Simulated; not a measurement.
# OF2: geometry and frequencies at several levels

Wanted for OF2: geometry and frequencies at several levels.

Method: the levels named in each step.

### Step 1. Starting point

Bond lengths: F1–O2 1.366 Å, O2–F3 1.366 Å. Angles: F1–O2–F3 106.0°.

Coordinates:

```xyz
3

F    -1.0914   -0.2411   -0.0031
O     0.0015    0.5787   -0.0037
F     1.0902   -0.2462    0.0062
```

### Step 2. A rough first relaxation, PBE-D4/def2-SVP

Input file input.yaml:

```yaml
crystal:
  periodic: [false, false, false]
  atoms:
    - { symbol: F, position_ang: [-1.09137, -0.24113, -0.00308] }
    - { symbol: O, position_ang: [0.00153, 0.57872, -0.00371] }
    - { symbol: F, position_ang: [1.09022, -0.24624, 0.0062] }
basis:
  gaussian: { orbitals: def2-SVP }
hamiltonian:
  xc: pbe
  dispersion: d4
relax:
  f_tol: 0.03
  max_steps: 200
```

Run with:

```console
dft run input.yaml --threads 2 --pin off --max-ram 5120MiB --backend cpu --events-out ev --progress --plain --runs-dir out
```

The runs that follow: Relaxation, PBE0-D4/def2-TZVPP; Frequencies, PBE0-D4/def2-TZVPP; Relaxation, PBE-D4/def2-TZVPP; Frequencies, PBE-D4/def2-TZVPP; Relaxation, r2SCAN-D4/def2-TZVPP; Frequencies, r2SCAN-D4/def2-TZVPP; Relaxation, B3LYP-D4/def2-TZVPP; Frequencies, B3LYP-D4/def2-TZVPP; Relaxation, B2PLYP/def2-TZVPP; Frequencies, B2PLYP/def2-TZVPP.

Before running it: what results should come out? Wanted: F1–O2 at B2PLYP/def2-TZVPP; O2–F3 at B2PLYP/def2-TZVPP; frequencies at B2PLYP/def2-TZVPP.

**Answer**, as computed:

| quantity | value |
| --- | --- |
| F1–O2 at B2PLYP/def2-TZVPP | 1.404 Å |
| O2–F3 at B2PLYP/def2-TZVPP | 1.404 Å |
| frequencies at B2PLYP/def2-TZVPP | 477 to 989 cm⁻¹ |

What this shows: The F–O distance spreads over 0.040 Å, from PBE0-D4/def2-TZVPP (shortest) to PBE-D4/def2-TZVPP. The geometry at B2PLYP/def2-TZVPP gives a rotational constant B of 0.36401 cm⁻¹ for the commonest isotopes; measured is 0.363 cm⁻¹ (a printed reference work, data compilation), a miss of +0.3 %. Ground-state constants hold zero-point motion. The misses by level: PBE0-D4/def2-TZVPP +3.4 % (10 s); PBE-D4/def2-TZVPP -3.4 % (11 s); r2SCAN-D4/def2-TZVPP -0.2 % (13 s); B3LYP-D4/def2-TZVPP +0.2 % (9.9 s); B2PLYP/def2-TZVPP +0.3 % (36 s). Against the measured dipole moment of F2O, 0.297 D (NIST CCCBDB Release 22 (SRD 101), experimental dipoles), the calculated 0.31 D is off by +4.2 %. That is B2PLYP/def2-TZVPP. No mode is imaginary, so the geometry is a minimum.

**Sources of the measured values.**

Oxygen difluoride, F₂O: measured properties of the free molecule

Oxygen difluoride is a bent molecule of C₂ᵥ symmetry, in which two equal single bonds join the fluorine atoms to a central oxygen that keeps two lone pairs. All values here are for the gas and come from reference works.

Microwave spectroscopy gives an equilibrium O–F distance of 1.4053 Å and an equilibrium F–O–F angle of 103.07° [6]. Another compilation lists 1.42 Å [5], an older value that is too long by about 0.015 Å. The angle hardly changes between compilations: 103.1° for the effective r₀ structure [4] and 103.2° [5].

Because the two fluorine atoms lie close to the axis of least inertia, the molecule is a near-prolate asymmetric top. Its rotational constants in the ground vibrational level are A₀ = 1.961 cm⁻¹, B₀ = 0.363 cm⁻¹ and C₀ = 0.306 cm⁻¹ [4].

Although the bonds are polar, the total dipole moment is small, listed as 0.297 D [7] and 0.30 D [8]. A further entry of 0.2 D [5] is old and coarse, and is too low.

The bonds are weak, and the molecule lies slightly above its elements in enthalpy. The formation enthalpy of the ideal gas at 0 K is 6.40 ± 0.38 kcal/mol [3]. The standard enthalpy of formation is given as 24.7 kJ/mol [1], or about 5.9 kcal/mol; an older compiled value at 298.15 K is 5.5 kcal/mol [2], which is somewhat low. The step from 6.40 to 5.9 kcal/mol is about what the heat contents of the molecule and its elements require between 0 K and room temperature. Zero-point energy matters here: it raises the 0 K formation enthalpy by roughly 0.7 kcal/mol over the static reaction energy, which is more than the quoted uncertainty.

Sources

[1] a printed reference work, on thermochemical data of elements and inorganic compounds
[2] a printed reference work, on heats and free energies of formation, inorganic compounds
[3] a printed reference work, on enthalpies of formation of small gas molecules
[4] a printed reference work, on rotational constants and geometry of small molecules
[5] a printed reference work, on dipole moments and bond data of small molecules
[6] a printed reference work, on gas-phase molecular structures of inorganic molecules
[7] a printed reference work, on dielectric and surface properties of inorganic substances
[8] a printed reference work, on bond lengths and dipole moments of small molecules

From a printed reference work, data compilation, for the gas of F2O: rotational constant 0.363 cm⁻¹.

NIST CCCBDB Release 22 (SRD 101), experimental dipoles reports, for the gas of F2O: dipole moment 0.297 D.

Cost: 11 timed runs behind this (inputs of 3 atoms) took 0.74 to 27 s of wall time each (median 6.2 s), on 2 threads of AMD EPYC 9R45 (Zen 5) or Intel Xeon Platinum 8175M (Skylake/Cascade Lake). Among them: PBE0-D4/def2-TZVPP relaxation, 1.5 s; PBE-D4/def2-TZVPP vibrational analysis, 5.2 s; PBE-D4/def2-TZVPP relaxation, 6.2 s; B3LYP-D4/def2-TZVPP vibrational analysis, 6.2 s; r2SCAN-D4/def2-TZVPP relaxation, 7.1 s; B2PLYP/def2-TZVPP vibrational analysis, 27 s. The times give a sense of scale, and aren't a controlled comparison. The hosts were shared, so the times are rough. The program was a development build.
